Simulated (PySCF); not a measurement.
**FCI/STO-3G run of CH4S (SMILES CS)**

What is the vertical singlet–triplet gap of CH4S at FCI/STO-3G? Input form: a Python script.

The results are computed with PySCF 2.14.0.

5 further runs of the same task are left out: 5 set aside as unsound or not needed.

**Experimental background.**

The best-established values are the rotational constants of the main isotopologue, CH₃³²SH, from a global fit to the torsional states vₜ = 0, 1 and 2: A = 3.4279249 ± 0.0000017, B = 0.4320294 ± 0.0000032 and C = 0.4132203 ± 0.0000021 cm⁻¹ [1]. The work includes millimetre and submillimetre spectra of the gas, taken at room temperature and 20–40 µbar [1]. The constants belong to the rho-axis system, so calculated principal-axis values of A and B must be transformed before comparison; C is unaffected by that rotation.

The same fit gives the threefold term of the methyl torsional barrier as V₃ = 441.69136 ± 0.00024 cm⁻¹, and an earlier fit printed beside it is lower by about 0.25 cm⁻¹ [1]. A compiled value is 443.029 ± 0.07 cm⁻¹ [2]. These differences exceed the fitting errors, perhaps because V₃ depends on the other terms in the torsional model.

Reference works give a first ionisation potential of 9.440 ± 0.005 eV [3], a proton affinity of 773.4 kJ/mol [6] and a total dipole moment of 1.52 D [7]. The standard enthalpy of formation of the gas is listed as −22.34 [4] and −22.3 kJ/mol [5], which agree within rounding. Relative to a static calculation, zero-point motion lowers the proton affinity by roughly 20 kJ/mol and normally leaves B and C slightly below their equilibrium values.

The compiled bond lengths are old microwave results: C–S 1.8170 ± 0.0002 Å and S–H 1.3298 ± 0.004 Å [9]. The narrow C–S uncertainty does not cover the difference between effective and equilibrium structures. The C–H length of 1.1045 ± 0.002 Å [9] is doubtful, being longer than is usual for a methyl C–H bond. Also doubtful for the free molecule is the methyl proton shift of 2.00 ppm [8], since such shifts are commonly tabulated for solutions.

Sources

[1] "Rotational spectroscopy of methyl mercaptan CH$_3$$^{32}$SH at millimeter and submillimeter wavelengths" (2019, arXiv:1908.07790)
[2] a printed reference work, on internal rotation barriers of small gas-phase molecules
[3] a printed reference work, on ionization potentials of molecular species
[4] a printed reference work, on thermodynamic data of sulfur compounds
[5] a printed reference work, on standard thermodynamic properties of carbon compounds
[6] a printed reference work, on gas-phase proton affinities of small molecules
[7] a printed reference work, on selected electric dipole moments of small molecules
[8] a printed reference work, on organic acidities, proton shifts and infrared bands
[9] a printed reference work, on bond lengths and angles of small carbon compounds

The runs below aren't set against these values.

### 1 Starting point

CH4S has 6 atoms, charge 0, and is taken as a singlet. As SMILES, `CS`. Geometry: relaxed at GFN2-xTB.

Bond lengths: C1–S2 1.821 Å, C1–H3 1.086 Å, C1–H4 1.085 Å, C1–H5 1.086 Å, S2–H6 1.331 Å. Angles: C1–S2–H6 96.2°, S2–C1–H3 109.7°, S2–C1–H4 106.4°, S2–C1–H5 109.7°, H3–C1–H4 110.0°, H3–C1–H5 111.0°, H4–C1–H5 110.0°.

### 2 The energy at FCI/STO-3G

Contents of calc.py:

```python
# CS
from pyscf import gto, mcscf
from pyscf import fci

system = gto.Mole()
system.atom = '''
C     -0.278924    -0.552254    -0.724975
S      1.070284     0.085812     2.375424
H     -2.225512     0.095941    -0.780306
H     -0.210950    -2.586468    -0.978368
H      0.843574     0.371652    -2.173072
H      0.801508     2.585334     2.281277
'''
system.spin = 0
system.unit = 'bohr'
system.verbose = 3
system.basis = 'sto-3g'
system.charge = 0
system.max_memory = 1860
system.build()

myscf = system.RHF()
myscf.conv_tol = 1e-10
myscf.kernel()
if not myscf.converged:
    myscf = myscf.newton().run(myscf.mo_coeff, myscf.mo_occ)

cas = mcscf.CASCI(myscf, myscf.mo_coeff.shape[-1] - 6, (system.nelec[0] - 6, system.nelec[1] - 6))  # full CI above the frozen core
cas.fcisolver = fci.direct_spin0.FCI(system)  # even spin states alone
cas.kernel()
print('<S^2> = %.4f' % cas.fcisolver.spin_square(cas.ci, cas.ncas, cas.nelecas)[0])
e_tot = cas.e_tot
print(f'total energy: {e_tot:.8f} hartree')
```

Started as:

```bash
$ OMP_NUM_THREADS=1 python calc.py
```

What it wrote:

```text
converged SCF energy = -432.894930228153
CASCI E = -433.003944358090  E(CI) = -39.1309690906022  S^2 = 0.0000000
<S^2> = 0.0000
total energy: -433.00394436 hartree
```

Wall time 6.6 s (1 thread of Arm Neoverse V1, shared host); peak memory 0.24 GiB.

### 3 The triplet, same level

Contents of input.py:

```python
from pyscf import gto, mcscf

mol = gto.Mole()
mol.atom = [
    ('C', (-0.147600, -0.292240, -0.383640)),
    ('S', (0.566370, 0.045410, 1.257020)),
    ('H', (-1.177690, 0.050770, -0.412920)),
    ('H', (-0.111630, -1.368700, -0.517730)),
    ('H', (0.446400, 0.196670, -1.149940)),
    ('H', (0.424140, 1.368100, 1.207200)),
]
mol.spin = 2
mol.basis = 'sto-3g'
mol.max_memory = 1860
mol.verbose = 3
mol.build()

mf = mol.ROHF()
mf.conv_tol = 1e-10
mf.kernel()
if not mf.converged:
    mf = mf.newton().run(mf.mo_coeff, mf.mo_occ)

cas = mcscf.CASCI(mf, mf.mo_coeff.shape[-1] - 6, (mol.nelec[0] - 6, mol.nelec[1] - 6))  # full CI above the frozen core
cas.fix_spin_(ss=2.0)
cas.kernel()
etot = cas.e_tot
print('E = %.10f Eh' % etot)
```

Started as:

```bash
$ OMP_NUM_THREADS=1 python input.py
```

What it wrote:

```text
converged SCF energy = -432.619036768476
CASCI E = -432.714063283736  E(CI) = -38.8419049042159  S^2 = 2.0000000
E = -432.7140632837 Eh
```

It took 11 s on 1 thread of Arm Neoverse V1, shared host; peak memory 0.22 GiB.

### 4 What came out

Level: FCI/STO-3G, 6 core orbitals frozen.

```
                                            quantity          value
                               singlet: total energy  -433.00394 Eh
       singlet: dipole moment (Hartree–Fock density)         0.99 D
        singlet: HOMO energy (Hartree–Fock orbitals)       -7.03 eV
        singlet: LUMO energy (Hartree–Fock orbitals)       12.42 eV
      singlet: HOMO–LUMO gap (Hartree–Fock orbitals)       19.46 eV
singlet: correlation energy (6 core orbitals frozen)     -109.0 mEh
                               triplet: total energy  -432.71406 Eh
       triplet: dipole moment (Hartree–Fock density)         1.93 D
triplet: correlation energy (6 core orbitals frozen)      -95.0 mEh
    vertical energy of the triplet above the singlet       7.888 eV
```

In words: At this shape the triplet lies 7.89 eV (761 kJ/mol) above the singlet. In a minimal basis such a difference can be off by several eV, whatever the method. Mulliken charges (triplet) of the mean-field density run from -0.33 on C1 to +0.35 on S2; they depend strongly on the basis.
